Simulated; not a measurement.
# Ga2O3: lattice vibrations and screening

The task, for Ga2O3: relax to small forces and stress, get the zone-centre modes and read the electric field gradients at the nuclei.

Method: DFT PBEsol, scalar-relativistic, plane waves, PAW.

1 further run of the same task is left out (set aside as unsound or not needed).

**Experimental background.**

In corundum-type α-Ga₂O₃ each Ga atom is bonded to six O atoms, in octahedra that share faces along the threefold c axis, so the optical response is uniaxial and differs for fields along and across c.

The difference is small below the gap. Room-temperature ellipsometry on a relaxed 51.8 nm film on m-plane sapphire, extrapolated to zero photon energy, gives ε∞ = 3.86 across c and 3.76 along it [2]. These are electronic constants, without the lattice contribution. The same film is uniaxial negative, with a birefringence of about 0.02 [2]. Relaxed films about 30 nm thick on c-plane sapphire have refractive indices of 1.95 to 2 at 632.8 nm, from a Cauchy model [5].

At the absorption edge both polarisations begin to absorb at about the same photon energy, although the fitted band-to-band transitions differ. A critical-point model of the 51.8 nm film puts the lowest direct transition at 5.46 ± 0.06 eV across c and 5.62 ± 0.02 eV along c, with a second transition across c at 6.041 ± 0.005 eV [2]. Earlier ellipsometry on an r-plane film, quoted in the same paper, has the opposite order, 5.62 eV across and 5.58 eV along c [2]. The treatment of excitons may explain the change of order: the earlier analysis found an exciton binding energy of 38 meV for both directions [2], whereas the newer one finds 7 meV across c and 178 meV along c, the latter at a saddle point [2]. The 7 meV is well below the uncertainty of the transition energy itself.

Tauc plots give a direct gap of about 5.4 eV for a relaxed film on m-plane sapphire [3]. For a 163 nm film on c-plane sapphire they give an excitonic edge at 5.3 eV and a band-to-band edge at 5.6 eV [1]. Photoresponse peaks of a detector made on the latter film imply an exciton binding energy of 114 meV [1], but its two Tauc edges lie 0.3 eV apart, so this binding energy is only indicative.

All these gaps are direct; calculations make the fundamental gap slightly indirect. Zero-point and thermal vibrations lower the measured transitions relative to a static lattice, and excitons lower the absorption onset further.

The conduction band is nearly isotropic: infrared ellipsometry on m-plane films, quoted from earlier work, gives electron masses of 0.297 ± 0.010 mₑ across c and 0.316 ± 0.007 mₑ along c [2].

Raman lines of the 163 nm film lie at 216 cm⁻¹ (A1g, opposed Ga motion along c) and 430 cm⁻¹ (Eg, O motion across c) [1]; both are weak, and the second may overlap a line of the sapphire substrate.

The dense corundum packing is favoured by pressure. Mn⁴⁺-doped β-Ga₂O₃ powder converts to the α form at 19 GPa or above [4]. This is a threshold on compression; the equilibrium pressure of this sluggish transformation is lower.

Sources

[1] "Optical properties of mist CVD grown $\alpha$-Ga$_2$O$_3$" (2019, arXiv:1907.13072)
[2] "Anisotropic dielectric functions, band-to-band transitions, and critical points in {\alpha}-Ga2O3" (2021, arXiv:2101.06595)
[3] "Crystal orientation dictated epitaxy of ultrawide bandgap 5.4-8.6 eV $\alpha$-(AlGa)$_2$O$_3$ on m-plane sapphire" (2020, arXiv:2007.03415)
[4] "Chemical Tuning, Pressure, and Temperature Behavior of Mn4+ Photoluminescence in Ga2O3–Al2O3 Alloys" (2022, doi:10.1021/acs.inorgchem.2c02807)
[5] "Low temperature growth and optical properties of {\alpha}-Ga2O3 deposited on sapphire by plasma enhanced atomic layer deposition" (2019, arXiv:1908.06914)

The values used for the comparison:

From a printed reference work, monograph, for a bulk crystal of Ga2O3: lattice constant a 4.982 Å; lattice constant c 13.433 Å.

How close the calculation comes is told below.

### Step 1. The system as given

Symmetry: R-3c, No. 167, trigonal system. The conventional cell has a = 5.000 Å, b = 5.000 Å, c = 13.449 Å, α = 90.00°, β = 90.00°, γ = 120.00°. Ga (site symmetry 3) has 6 O at 1.93 to 2.08 Å as nearest neighbours. Around O (site symmetry 2) lie 4 Ga at 1.93 to 2.08 Å.

Coordinates:

```cif
data_structure
_symmetry_space_group_name_H-M 'P 1'
_symmetry_Int_Tables_number 1
_cell_length_a 5.3320
_cell_length_b 5.3320
_cell_length_c 5.3320
_cell_angle_alpha 55.925
_cell_angle_beta 55.925
_cell_angle_gamma 55.925
_cell_volume 97.07
loop_
_atom_site_label
_atom_site_type_symbol
_atom_site_fract_x
_atom_site_fract_y
_atom_site_fract_z
_atom_site_occupancy
Ga1 Ga 0.35570 0.35570 0.35570 1
Ga2 Ga 0.14430 0.14430 0.14430 1
Ga3 Ga 0.64430 0.64430 0.64430 1
Ga4 Ga 0.85570 0.85570 0.85570 1
O1 O 0.55278 0.94722 0.25000 1
O2 O 0.25000 0.55278 0.94722 1
O3 O 0.94722 0.25000 0.55278 1
O4 O 0.44722 0.05278 0.75000 1
O5 O 0.75000 0.44722 0.05278 1
O6 O 0.05278 0.75000 0.44722 1
```

It is the result of an earlier relaxation at this level (volume 9.71 Å³/atom; gap on the mesh: 2.70 eV).

### Step 2. A stricter relaxation

The response runs start from a cell at rest, found with their own mesh and filling of the bands.

The input, input.yaml:

```yaml
crystal:
  lattice:
    - [2.5001693897, 1.4434734702, 4.4828774105]
    - [-2.5001693897, 1.4434734702, 4.4828774105]
    - [0.0, -2.8869469403, 4.4828774105]
  atoms:
    - { symbol: Ga, position: [0.3557027802, 0.3557027802, 0.3557027802] }
    - { symbol: Ga, position: [0.1442972198, 0.1442972198, 0.1442972198] }
    - { symbol: Ga, position: [0.6442972198, 0.6442972198, 0.6442972198] }
    - { symbol: Ga, position: [0.8557027802, 0.8557027802, 0.8557027802] }
    - { symbol: O, position: [0.5527841071, 0.9472158929, 0.25] }
    - { symbol: O, position: [0.25, 0.5527841071, 0.9472158929] }
    - { symbol: O, position: [0.9472158929, 0.25, 0.5527841071] }
    - { symbol: O, position: [0.4472158929, 0.0527841071, 0.75] }
    - { symbol: O, position: [0.75, 0.4472158929, 0.0527841071] }
    - { symbol: O, position: [0.0527841071, 0.75, 0.4472158929] }
basis:
  ecutwfc: 420
kpoints:
  mp_grid: { grid: [6, 6, 6] }
hamiltonian:
  xc: pbesol
scf:
  occupations: { method: fixed }
output:
  forces: true
  stress: true
  eigenvalues: true
relax:
  adjacent_minimum: "off"
  f_tol: 0.001
  max_steps: 60
  cell: { stress_tol: 0.01 }
```

On the command line:

```bash
$ dft run input.yaml --threads 4 --pin off --max-ram 10240MiB --backend cpu --events-out ev --progress --plain --runs-dir out
```

The program printed (excerpt; [...] marks lines left out):

```text
Warning: RAYON_NUM_THREADS=4 ignored (pool sized by the plan → 4); use --threads N
[...]
Pseudopotentials: kind: paw
Pseudopotential: Ga, paw, valence charge 13, recommended cutoff 420 eV (normal), Ga.paw
Pseudopotential: O, paw, valence charge 6, recommended cutoff 420 eV (normal), O.paw
Functional definition: PBEsol
[...]
Crystal: 10 atoms, lattice volume = 97.070 Å³
Basis set: ecut = 420 eV, 1899 PW (Γ), exchange–correlation on 72×72×72 points (8 copies of the dense FFT grid, shifted against one another)
Bands: 54, of which v1, the nominal top of the filled ones, is band 44 counted from 1 (43 counted from 0)
Symmetry: 12 space group operations
Space group: R-3c (ITA 167), of the structure as read, at distance tolerance 4.6e-5 Å
[...]
    - [0.0, -2.8869469403129573, 4.482877410510734]
  atoms:
    - { symbol: Ga, position: [0.35570278020000007, 0.35570278020000007, 0.3557027802] }
    - { symbol: Ga, position: [0.14429721980000002, 0.14429721980000002, 0.1442972198] }
    - { symbol: Ga, position: [0.6442972198000001, 0.6442972198000001, 0.6442972198000001] }
    - { symbol: Ga, position: [0.8557027802000001, 0.8557027802000001, 0.8557027802] }
    - { symbol: O, position: [0.5527841071000001, 0.9472158929000001, 0.25000000000000006] }
    - { symbol: O, position: [0.2500000000000001, 0.5527841071000001, 0.9472158929000001] }
    - { symbol: O, position: [0.9472158929000001, 0.2500000000000001, 0.5527841071] }
    - { symbol: O, position: [0.4472158929, 0.05278410710000003, 0.75] }
    - { symbol: O, position: [0.75, 0.4472158929, 0.05278410709999992] }
    - { symbol: O, position: [0.05278410710000009, 0.75, 0.4472158929000001] }
```

It took 3.7 s on 4 threads of Intel Xeon Platinum 8488C (Sapphire Rapids), shared host; peak memory 0.58 GiB.

The steps of the relaxation:

| step | energy from step 1 (eV/cell) | largest force component (eV/Å) | pressure (GPa) | volume (Å³) |
| --- | --- | --- | --- | --- |
| 1 | 0.0000 | 0.0001 | 0.00 | 97.07 |
| 2 | 0.0000 | 0.0001 | 0.00 | 97.07 |

Step 1 is the start. Step 2 repeats the geometry before it on a plane-wave basis chosen anew for that cell, so its energy need not be comparable with the rows above.

Lengths and angles in the start's conventional setting:

|  | before | after | change |
| --- | --- | --- | --- |
| a (Å) | 5.000 | 5.000 | 0.0 % |
| b (Å) | 5.000 | 5.000 | 0.0 % |
| c (Å) | 13.449 | 13.449 | 0.0 % |
| volume (Å³/atom) | 9.71 | 9.71 | 0.0 % |
| shortest distance (Å) | 1.931 | 1.931 | 0.0 % |
| space group (0.01 Å) | R-3c | R-3c | same |

The run keeps the 12 symmetry operations of the start, so it could not have lowered the symmetry.

(Continued in part 2 of 3.)
